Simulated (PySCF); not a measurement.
# PF₃: electronic structure in real space

For PF₃, the scripts below compute its lowest excited states, analyse its density (charges, bond critical points, surface potential), pull one bond apart with RHF, UHF and CASSCF, localise its valence orbitals and see where an electron leaves and enters.

Computed with PySCF 2.14.0. Level: levels as typed in each script, gas phase, geometry from GFN2-xTB.

**Measured values to compare with.**

These values describe the free PF₃ molecule in the gas phase, a pyramidal symmetric top, and all come from reference works. The rotational constant for the axes perpendicular to the symmetry axis (A = B) is 7819.9 MHz, compiled from rotational spectroscopy [5]. Another compilation gives 0.260847 cm⁻¹ [4], which on conversion agrees to about 0.1 MHz.

All four fundamentals appear in two compilations each. The symmetric stretch ν₁ (A₁) is put at 893.2 cm⁻¹ [2] and 892 cm⁻¹ [3], and the symmetric bend ν₂ (A₁) at 486.5 cm⁻¹ [2] and 487 cm⁻¹ [3]. The degenerate stretch ν₃ (E) is put at 858.4 cm⁻¹ [2] and 860 cm⁻¹ [1], and the degenerate bend ν₄ (E) at 345.6 cm⁻¹ [2] and 344 cm⁻¹ [1]. Within each pair the difference is below 2 cm⁻¹. Because these are observed fundamentals, harmonic wavenumbers calculated for the static molecule should lie higher, by roughly 10 cm⁻¹ for the stretches.

The dipole moment is given as 1.03 D [9] and 1.0 D [7]. For the geometry, one work gives a P–F length of 157 pm and an F–P–F angle of 97.7° [6]. Another gives a length of 1.56 Å, from gas electron diffraction or microwave work [8].

The first ionisation energy is 12.30 eV [13]. This matches the vertical energy usually reported for PF₃; the adiabatic energy is lower. The electron affinity is given as −1 eV [13], the negative sign meaning that the anion lies above the neutral molecule and a free electron.

The enthalpy of formation is less settled. The standard value for the gas is given as −958.4 kJ/mol [10], whereas other compilations have about −919 kJ/mol. A value of −944.8 kJ/mol, derived from the reaction of CaF₂ with PCl₃ [12], is 13.6 kJ/mol less negative than the first. An older value for the ideal gas, formed from the elements at 0 K, is −224.0 ± 0.9 kcal/mol [11]. Any comparison must use the same reference form of phosphorus, since red phosphorus lies below white by roughly 18 kJ/mol per mole of atoms.

Three geometric values are doubtful. A P–F length of 1.54 Å [7] is an old value and is short against the usual 1.57 Å. The accompanying F–P–F angle of 104° [7] is also old and is clearly too wide, the usual angle being about 97.8°. An angle of 96.9°, from gas electron diffraction or microwave work [8], is much closer but still slightly low, and later gas-phase work favours the larger angle.

Sources

[1] a printed reference work, on vibrational frequencies and rotational constants of small molecules
[2] a printed reference work, on vibrational frequencies of pyramidal inorganic molecules and ions
[3] a printed reference work, on rotational constants, vibrational frequencies and rotation barriers of molecules
[4] a printed reference work, on rotational constants and geometries of four-atomic molecules
[5] a printed reference work, on rotational energy levels of symmetric rotor molecules
[6] a printed reference work, on bonding and geometry of period 3 fluorides
[7] a printed reference work, on dipole moments and bond data of small molecules
[8] a printed reference work, on shapes of AB3 molecules and bond angles
[9] a printed reference work, on dielectric and dipole properties of inorganic substances
[10] a printed reference work, on standard thermodynamic properties of inorganic substances
[11] a printed reference work, on enthalpies of formation of small gas molecules
[12] a printed reference work, on thermochemistry and electrode potentials of phosphorus compounds
[13] a printed reference work, on absolute electronegativity and hardness of atoms and ligands

The values used for the comparison:

From NIST CCCBDB Release 22 (SRD 101), experimental dipoles, for the gas of F3P: dipole moment 1.03 D.

The results are compared with them further down.

### 1 The starting structure

SMILES `FP(F)F`, 4 atoms, charge 0, spin multiplicity 1.

Bond lengths: F1–P2 1.598 Å, P2–F3 1.598 Å, P2–F4 1.598 Å. Angles: F1–P2–F3 94.0°, F1–P2–F4 94.0°, F3–P2–F4 93.9°.

As a file:

```mol
F3P
  3D, bonds by distance, orders not assigned

  4  3  0  0  0  0  0  0  0  0999 V2000
   -1.1907    0.6338    0.3059 F   0  0
   -0.0000    0.0000   -0.5507 P   0  0
    1.1443    0.7143    0.3059 F   0  0
    0.0464   -1.3481    0.3059 F   0  0
  1  2  8  0
  2  3  8  0
  2  4  8  0
M  END
```

### 2 Excited states (B3LYP/def2-svp)

Input file input.py:

```python
import numpy as np
from pyscf import gto, scf, dft, tdscf
from pyscf.scf import atom_ks, atom_hf
from scipy.linalg import block_diag

def solve(mol, dm0=None, hcore=None):
    mf = (dft.UKS if mol.spin else dft.RKS)(mol, xc='b3lyp')
    mf.grids.level = 3
    mf = mf.density_fit(auxbasis='def2-universal-jkfit')
    mf.conv_tol, mf.max_cycle = 1e-8, 80
    if hcore is not None:
        mf.get_hcore = lambda *args: hcore
    mf.kernel(dm0)
    if not mf.converged:
        mf = mf.newton().run(mf.mo_coeff, mf.mo_occ, max_cycle=30)
    assert mf.converged, 'SCF not converged'
    return mf

mol = gto.M(atom='''
F     -1.19067     0.63382     0.30595
P     -0.00003     0.00000    -0.55069
F      1.14426     0.71425     0.30592
F      0.04645    -1.34807     0.30594
''', basis='def2-svp', charge=0, spin=0, verbose=4)
mf = solve(mol)
td = mf.TDDFT()
td.nstates, td.singlet, td.conv_tol = 6, True, 1e-5
td.kernel()
td.analyze()
x, y = np.array([p[0] for p in td.xy]), np.array([p[1] + 0 * p[0] for p in td.xy])
f, mu = td.oscillator_strength(), td.transition_dipole()
nto = [td.get_nto(state=i + 1, verbose=4) for i in range(len(td.e))]
# spherically averaged free atoms, for the promolecule
atm = atom_ks.get_atm_nrks(mol, xc='b3lyp')
pro = block_diag(*[(atm[a[0]][2] * atm[a[0]][3]) @ atm[a[0]][2].T for a in mol._atom])
np.savez('result.npz', e=td.e, f=f, ok=td.converged, w=[n[0] for n in nto], nto=[n[1] for n in nto], x=x, y=y, c=mf.mo_coeff, occ=mf.mo_occ, eps=mf.mo_energy, pro=pro, mu=mu)
```

Launch:

```bash
$ OMP_NUM_THREADS=1 python input.py
```

Standard output:

```text
[ENV] PYSCF_TMPDIR <dir>
[ENV] PYSCF_MAX_MEMORY 1650
[INPUT] verbose = 4
[INPUT] num. atoms = 4
[INPUT] num. electrons = 42
[INPUT] charge = 0
[INPUT] spin (= nelec alpha-beta = 2S) = 0
[INPUT] symmetry False subgroup None
[INPUT] Mole.unit = angstrom
[INPUT] Symbol           X                Y                Z      unit          X                Y                Z       unit  Magmom
[INPUT]  1 F     -1.190670000000   0.633820000000   0.305950000000 AA   -2.250040204736   1.197746212272   0.578161707811 Bohr   0.0
[INPUT]  2 P     -0.000030000000   0.000000000000  -0.550690000000 AA   -0.000056691784   0.000000000000  -1.040653279537 Bohr   0.0
[INPUT]  3 F      1.144260000000   0.714250000000   0.305920000000 AA    2.162338015295   1.349736884471   0.578105016027 Bohr   0.0
[INPUT]  4 F      0.046450000000  -1.348070000000   0.305940000000 AA    0.087777778486  -2.547483096742   0.578142810549 Bohr   0.0

nuclear repulsion = 189.164364614191
number of shells = 26
number of NR pGTOs = 108
number of NR cGTOs = 60
basis = def2-svp
ecp = {}

******** <class 'pyscf.df.df_jk.DFRKS'> ********
method = DFRKS
initial guess = minao
damping factor = 0
level_shift factor = 0
DIIS = <class 'pyscf.scf.diis.CDIIS'>
diis_start_cycle = 1
diis_space = 8
diis_damp = 0
SCF conv_tol = 1e-08
SCF conv_tol_grad = None
SCF max_cycles = 80
direct_scf = False
XC library pyscf.dft.libxc version 7.0.0
    S. Lehtola, C. Steigemann, M. J.T. Oliveira, and M. A.L. Marques.,  SoftwareX 7, 1–5 (2018)
XC functionals = b3lyp
    P. J. Stephens, F. J. Devlin, C. F. Chabalowski, and M. J. Frisch.,  J. Phys. Chem. 98, 11623 (1994)
radial grids:
    Treutler-Ahlrichs [JCP 102, 346 (1995); DOI:10.1063/1.469408] (M4) radial grids

becke partition: Becke, JCP 88, 2547 (1988); DOI:10.1063/1.454033
pruning grids: <function nwchem_prune at 0x73a34ee5b600>
grids dens level: 3
symmetrized grids: False
atomic radii adjust function: <function treutler_atomic_radii_adjust at 0x73a34ee5bba0>
small_rho_cutoff = 0
Set gradient conv threshold to 0.0001
Initial guess from minao.
tot grids = 61968
******** <class 'pyscf.df.df.DF'> ********
auxbasis = def2-universal-jkfit
init E= -640.988306277646
  HOMO = -0.326690275065173  LUMO = -0.0281839410270049  gap/eV = 8.12277
cycle= 1 E= -640.482357222487  delta_E= 0.506  |g|= 0.925  |ddm|= 2.17
  HOMO = -0.301378784034354  LUMO = -0.0408803865220887  gap/eV = 7.08852
cycle= 2 E= -640.219906523626  delta_E= 0.262  |g|= 1.57  |ddm|= 1.63
  HOMO = -0.339322044587255  LUMO = -0.0171601200406148  gap/eV = 8.76647
cycle= 3 E= -640.631573444356  delta_E= -0.412  |g|= 0.0268  |ddm|= 1.01
  HOMO = -0.340233242272451  LUMO = -0.0161553511847561  gap/eV = 8.81861
cycle= 4 E= -640.631730083649  delta_E= -0.000157  |g|= 0.00856  |ddm|= 0.0418
  HOMO = -0.340386514625457  LUMO = -0.0163076465764656  gap/eV = 8.81864
cycle= 5 E= -640.63174209493  delta_E= -1.2e-05  |g|= 0.000896  |ddm|= 0.00569
  HOMO = -0.34005410120391  LUMO = -0.0160010543181095  gap/eV = 8.81793
cycle= 6 E= -640.631742356068  delta_E= -2.61e-07  |g|= 0.000225  |ddm|= 0.00197
  HOMO = -0.340101434393196  LUMO = -0.0160480977401592  gap/eV = 8.81794
cycle= 7 E= -640.631742366849  delta_E= -1.08e-08  |g|= 7.58e-05  |ddm|= 0.000288
  HOMO = -0.3401037994672  LUMO = -0.0160501829596896  gap/eV = 8.81795
cycle= 8 E= -640.631742367597  delta_E= -7.48e-10  |g|= 3.78e-05  |ddm|= 6.72e-05
  HOMO = -0.340103836830153  LUMO = -0.0160511216025601  gap/eV = 8.81792
Extra cycle  E= -640.631742367183  delta_E= 4.14e-10  |g|= 6.32e-05  |ddm|= 6.19e-05
converged SCF energy = -640.631742367183

******** <class 'pyscf.tdscf.rks.TDDFT'> for <class 'pyscf.df.df_jk.DFRKS'> ********
nstates = 6 singlet
deg_eia_thresh = 1.000e-03
wfnsym = None
conv_tol = 1e-05
eigh lindep = 1e-12
eigh level_shift = 0
eigh max_cycle = 100

Excitation energies (eV)
[8.32052255 8.32067643 9.73596584 9.73615221 9.78455494 9.82611177]

** Singlet excitation energies and oscillator strengths **
Excited State   1:      8.32052 eV    149.01 nm  f=0.1474
      20 -> 23       -0.15217
      21 -> 22       -0.68258
Excited State   2:      8.32068 eV    149.01 nm  f=0.1474
      20 -> 22        0.15220
      21 -> 23       -0.68257
Excited State   3:      9.73597 eV    127.35 nm  f=0.0413
      16 -> 22        0.11353
      17 -> 23       -0.11351
      18 -> 22       -0.10636
      18 -> 23       -0.13591
      19 -> 22        0.13608
      19 -> 23       -0.10599
      20 -> 22        0.62707
      21 -> 23        0.12224
Excited State   4:      9.73615 eV    127.34 nm  f=0.0413
      16 -> 23       -0.11350
      17 -> 22       -0.11352
      18 -> 22       -0.13642
      18 -> 23        0.10629
      19 -> 22       -0.10641
      19 -> 23       -0.13577
      20 -> 23        0.62698
      21 -> 22       -0.12220
Excited State   5:      9.78455 eV    126.71 nm  f=0.0000
      18 -> 22        0.50017
      19 -> 23       -0.49933
Excited State   6:      9.82611 eV    126.18 nm  f=0.0064
      18 -> 22       -0.44569
      18 -> 23        0.14208
      19 -> 22       -0.14227
      19 -> 23       -0.44679
      20 -> 23       -0.20590

** Transition electric dipole moments (AU) **
state          X           Y           Z        Dip. S.      Osc.
  1        -0.5814     -0.6204      0.0000      0.7230      0.1474
  2        -0.6204      0.5814     -0.0000      0.7230      0.1474
  3         0.3265     -0.2580      0.0001      0.1732      0.0413
  4        -0.2579     -0.3265     -0.0000      0.1731      0.0413
  5        -0.0000     -0.0005     -0.0000      0.0000      0.0000
  6         0.0505      0.1554     -0.0001      0.0267      0.0064

** Transition velocity dipole moments (imaginary part, AU) **
state          X           Y           Z        Dip. S.      Osc.
  1        -0.1673     -0.1785      0.0000      0.0598      0.1305
  2        -0.1785      0.1673     -0.0000      0.0598      0.1305
  3         0.1143     -0.0903      0.0000      0.0212      0.0396
  4        -0.0903     -0.1143     -0.0000      0.0212      0.0395
  5        -0.0000     -0.0002      0.0000      0.0000      0.0000
  6         0.0296      0.0911     -0.0000      0.0092      0.0169

** Transition magnetic dipole moments (imaginary part, AU) **
state          X           Y           Z
  1         1.0386     -0.9733     -0.0000
  2        -0.9733     -1.0386      0.0000
  3         0.3009      0.3808      0.0001
  4         0.3807     -0.3007      0.0002
  5         0.0007     -0.0000     -0.3052
  6        -0.2851      0.0927     -0.0003
State 1: 8.32052 eV  NTO largest component 0.9415915286820774
    occ-NTO: 0.991682 (MO #21)
    vir-NTO: 0.998821 (MO #22)
State 2: 8.32068 eV  NTO largest component 0.9415696399485286
    occ-NTO: 0.991682 (MO #21)
    vir-NTO: 0.998821 (MO #23)
State 3: 9.73597 eV  NTO largest component 0.8750324596527461
    occ-NTO: 0.948784 (MO #20)
    vir-NTO: 0.998073 (MO #22)
State 4: 9.73615 eV  NTO largest component 0.8747247640904793
    occ-NTO: 0.948742 (MO #20)
    vir-NTO: 0.997973 (MO #23)
State 5: 9.78455 eV  NTO largest component 0.5006792234045007
    occ-NTO: 0.998026 (MO #18)
    vir-NTO: 0.997058 (MO #22)
State 6: 9.82611 eV  NTO largest component 0.5493921347630181
    occ-NTO: 0.890439 (MO #19) + 0.428452 (MO #20)
    vir-NTO: 0.395596 (MO #22) + 0.918166 (MO #23)
Spherically averaged atomic KS for {'P', 'F'}

******** <class 'pyscf.scf.atom_ks.AtomSphAverageRKS'> ********
method = AtomSphAverageRKS
initial guess = vsap
damping factor = 0
level_shift factor = 0
diis_start_cycle = 1
diis_space = 12
SCF conv_tol = 1e-09
SCF conv_tol_grad = None
SCF max_cycles = 50
direct_scf = True
direct_scf_tol = 1e-13
XC library pyscf.dft.libxc version 7.0.0
    S. Lehtola, C. Steigemann, M. J.T. Oliveira, and M. A.L. Marques.,  SoftwareX 7, 1–5 (2018)
XC functionals = b3lyp
    P. J. Stephens, F. J. Devlin, C. F. Chabalowski, and M. J. Frisch.,  J. Phys. Chem. 98, 11623 (1994)
radial grids:
    Treutler-Ahlrichs [JCP 102, 346 (1995); DOI:10.1063/1.469408] (M4) radial grids

becke partition: Becke, JCP 88, 2547 (1988); DOI:10.1063/1.454033
pruning grids: <function nwchem_prune at 0x73a34ee5b600>
grids dens level: 3
symmetrized grids: False
atomic radii adjust function: <function treutler_atomic_radii_adjust at 0x73a34ee5bba0>
User specified grid scheme (100, 434)
small_rho_cutoff = 0
Set gradient conv threshold to 3.16228e-05
tot grids = 25232
init E= 89.6122369375722
cycle= 1 E= 89.6114378114433  delta_E= -0.000799  |g|=    0  |ddm|= 0.0977
cycle= 2 E= 89.6113566416495  delta_E= -8.12e-05  |g|=    0  |ddm|= 0.0583
cycle= 3 E= 89.6109460263167  delta_E= -0.000411  |g|=    0  |ddm|= 0.0296
cycle= 4 E= 89.6109458651961  delta_E= -1.61e-07  |g|=    0  |ddm|= 0.00259
cycle= 5 E= 89.6109450658805  delta_E= -7.99e-07  |g|=    0  |ddm|= 0.00131
cycle= 6 E= 89.6109450655688  delta_E= -3.12e-10  |g|=    0  |ddm|= 0.000114
Extra cycle  E= 89.6109450653097  delta_E= -2.59e-10  |g|=    0  |ddm|= 0.000105
Atomic HF for atom  F  converged. SCF energy = 89.6109450653097

******** <class 'pyscf.scf.atom_ks.AtomSphAverageRKS'> ********
method = AtomSphAverageRKS
initial guess = vsap
damping factor = 0
level_shift factor = 0
diis_start_cycle = 1
diis_space = 12
SCF conv_tol = 1e-09
SCF conv_tol_grad = None
SCF max_cycles = 50
direct_scf = True
direct_scf_tol = 1e-13
XC library pyscf.dft.libxc version 7.0.0
    S. Lehtola, C. Steigemann, M. J.T. Oliveira, and M. A.L. Marques.,  SoftwareX 7, 1–5 (2018)
XC functionals = b3lyp
    P. J. Stephens, F. J. Devlin, C. F. Chabalowski, and M. J. Frisch.,  J. Phys. Chem. 98, 11623 (1994)
radial grids:
    Treutler-Ahlrichs [JCP 102, 346 (1995); DOI:10.1063/1.469408] (M4) radial grids

becke partition: Becke, JCP 88, 2547 (1988); DOI:10.1063/1.454033
pruning grids: <function nwchem_prune at 0x73a34ee5b600>
grids dens level: 3
symmetrized grids: False
atomic radii adjust function: <function treutler_atomic_radii_adjust at 0x73a34ee5bba0>
User specified grid scheme (100, 434)
small_rho_cutoff = 0
Set gradient conv threshold to 3.16228e-05
tot grids = 24272
init E= -151.885629848133
cycle= 1 E= -151.887454134031  delta_E= -0.00182  |g|=    0  |ddm|= 0.193
cycle= 2 E= -151.887621388848  delta_E= -0.000167  |g|=    0  |ddm|= 0.072
cycle= 3 E= -151.887657507985  delta_E= -3.61e-05  |g|=    0  |ddm|= 0.0355
cycle= 4 E= -151.887665657408  delta_E= -8.15e-06  |g|=    0  |ddm|= 0.0168
cycle= 5 E= -151.88766750121  delta_E= -1.84e-06  |g|=    0  |ddm|= 0.00801
cycle= 6 E= -151.887667918157  delta_E= -4.17e-07  |g|=    0  |ddm|= 0.00381
cycle= 7 E= -151.887668012469  delta_E= -9.43e-08  |g|=    0  |ddm|= 0.00181
cycle= 8 E= -151.887668033799  delta_E= -2.13e-08  |g|=    0  |ddm|= 0.000861
cycle= 9 E= -151.887668038624  delta_E= -4.82e-09  |g|=    0  |ddm|= 0.00041
cycle= 10 E= -151.887668039715  delta_E= -1.09e-09  |g|=    0  |ddm|= 0.000195
cycle= 11 E= -151.887668040026  delta_E= -3.11e-10  |g|=    0  |ddm|= 5.29e-05
Extra cycle  E= -151.887668040032  delta_E= -5.91e-12  |g|=    0  |ddm|= 1.46e-05
Atomic HF for atom  P  converged. SCF energy = -151.887668040032
```

Run time: 61 s. Hardware: 1 thread of AMD EPYC 7R43 (Zen 3), shared host; peak memory 0.38 GiB.

The free atoms at the end serve only for the promolecule density; their printed energies are not used.

### 3 What the saved matrices give

Full linear response singlet states:

| state | energy (eV) | f | leading pair's weight |
| --- | --- | --- | --- |
| S1 | 8.32 | 0.147 | 0.94 |
| S2 | 8.32 | 0.147 | 0.94 |
| S3 | 9.74 | 0.041 | 0.88 |
| S4 | 9.74 | 0.041 | 0.88 |
| S5 | 9.79 | 0.000 | 0.50 |
| S6 | 9.83 | 0.006 | 0.55 |

(Continued in part 2 of 4.)
